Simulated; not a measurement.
# Y: under pressure

A pressure series on Y (-3 to 60 GPa): equation of state, axes and gap.

Program: an electronic-structure code. Level of theory: DFT PBEsol, scalar-relativistic, plane waves, PAW. These are calculated values, not measurements.

1 further run of the same task is left out (set aside as unsound or not needed).

**1. Starting point**

It takes space group P6_3/mmc (No. 194, hexagonal). Conventional cell: a = 3.598 Å, b = 3.598 Å, c = 5.586 Å, α = 90.00°, β = 90.00°, γ = 120.00°. Y (site symmetry -6m2) has 12 Y at 3.48 to 3.60 Å in its first shell of neighbours.

Structure file:

```
Y
1.0
     3.59752    0.00000    0.00000
    -1.79876    3.11554    0.00000
     0.00000    0.00000    5.58576
Y
2
Direct
  0.33333 0.66667 0.25000
  0.66667 0.33333 0.75000
```

It is the result of an earlier relaxation at this level (volume 31.30 Å³/atom; gap on the mesh: none (metal)).

**2. -3 GPa**

Contents of input.yaml:

```yaml
crystal:
  lattice:
    - [3.6317518667, 0.0, 0.0]
    - [-1.8158759333, 3.1451893768, 0.0]
    - [0.0, 0.0, 5.63891619]
  atoms:
    - { symbol: "Y", position: [0.3333333333, 0.6666666667, 0.25] }
    - { symbol: "Y", position: [0.6666666667, 0.3333333333, 0.75] }
basis:
  ecutwfc: 420
kpoints:
  mp_grid: { grid: [12, 12, 8] }
hamiltonian:
  xc: pbesol
scf:
  occupations: { method: gaussian, width: 0.1 }
output:
  forces: true
  stress: true
  eigenvalues: true
relax:
  adjacent_minimum: "off"
  f_tol: 0.008
  max_steps: 50
  cell: { stress_tol: 0.08, p_target: -3.0 }
```

Started as:

```bash
> dft run input.yaml --threads 1 --pin off --max-ram 2560MiB --backend cpu --events-out ev --progress --plain --runs-dir out
```

Further runs follow: 3 GPa; target pressure 8 GPa; 15 GPa; target pressure 30 GPa; target pressure 60 GPa.

Q: Predict the outcome of this session. Wanted: bulk modulus B0; B0'.

**Answer**, as computed:

| quantity | value |
| --- | --- |
| volume at 60 GPa | 17.12 Å³/atom, V/V0 = 0.547 |
| bulk modulus B0 (third-order Birch-Murnaghan) | 41 GPa |
| B0' | 3.3 |

At 60 GPa the crystal has lost 45.3 % of its volume. A third-order Birch-Murnaghan curve fits the points with B0 = 41 GPa. The cell gives way unevenly: a -20.5 %, b -20.5 %, c -13.6 %. Other structures may take over in this range; these runs cannot find them.

**Sources of the measured values.**

The stable form of yttrium under ordinary conditions is the hcp α phase. Its hexagonal cell is given in a reference work as a = 3.65 Å and c = 5.73 Å [3]. A measurement on yttrium foil by EXAFS at the Y K-edge gives a first-shell Y–Y distance of 3.61 ± 0.01 Å, fitted as one shell of 12 neighbours [7]. In the hcp cell these are six neighbours at the distance a and six slightly closer ones, so the fitted distance is an average over the two sets and agrees with the cell.

The energy needed to separate the crystal into atoms comes from reference works. One gives 100.49 kcal/mol at 0 K and 100.7 kcal/mol at 298.15 K [2]; the difference of about 0.2 kcal/mol reflects the larger heat content of the gas. The formation enthalpy of the atomic gas is also given as 421.3 kJ/mol [1], which matches the room-temperature value. Cohesive energies are listed as 4.37 eV/atom at 0 K, relative to neutral ground-state atoms [5], and as 100.8 kcal/mol [6]; these are the same value in different units. A static calculation leaves out the zero-point motion of the crystal, and its cohesive energy should therefore be compared with the 0 K value raised by roughly 0.02 eV/atom.

The standard entropy at 298 K is 44.4 J/(mol K) [4]. The transition from the α phase to the bcc β phase, which takes place on heating shortly below the melting point, has a compiled enthalpy of 4.99 kJ/mol [4], also given as 5.0 kJ/mol [11].

The compiled densities are 4.47 g/cm³ [10], 4.457 g/cm³ [8] and 4.478 g/cm³ [9]. The first is the usual value and agrees with the cell above; the other two are slightly off, one low and one high.

Sources

[1] a printed reference work, on standard thermodynamic data of minerals and elements
[2] a printed reference work, on thermochemical properties of yttrium and zinc compounds
[3] a printed reference work, on periodic table of element crystal structure data
[4] a printed reference work, on thermodynamic properties of rare-earth metals
[5] a printed reference work, on covalent crystals and cohesive energies of elements
[6] a printed reference work, on crystal bonding, cohesive energies and elasticity of elements
[7] "Local Environment of Sc and Y Dopant Ions in Aluminum Nitride Thin Films" (2024, doi:10.1021/acsaelm.3c01390)
[8] a printed reference work, on nodularising agents and rare earths for cast iron
[9] a printed reference work, on physical and magnetic constants of rare-earth metals
[10] a printed reference work, on physical constants of elements and simple compounds
[11] a printed reference work, on enthalpies of polymorphic transitions in elements and compounds

Run times: 7 timed runs behind this (inputs of 2 atoms) took 14 to 42 s of wall time each (median 18 s), on one thread of Arm Neoverse V1 or Arm Neoverse V2. Of these: PBEsol cell relaxation, 14 s. The hosts were shared with other jobs. The program was a development build.
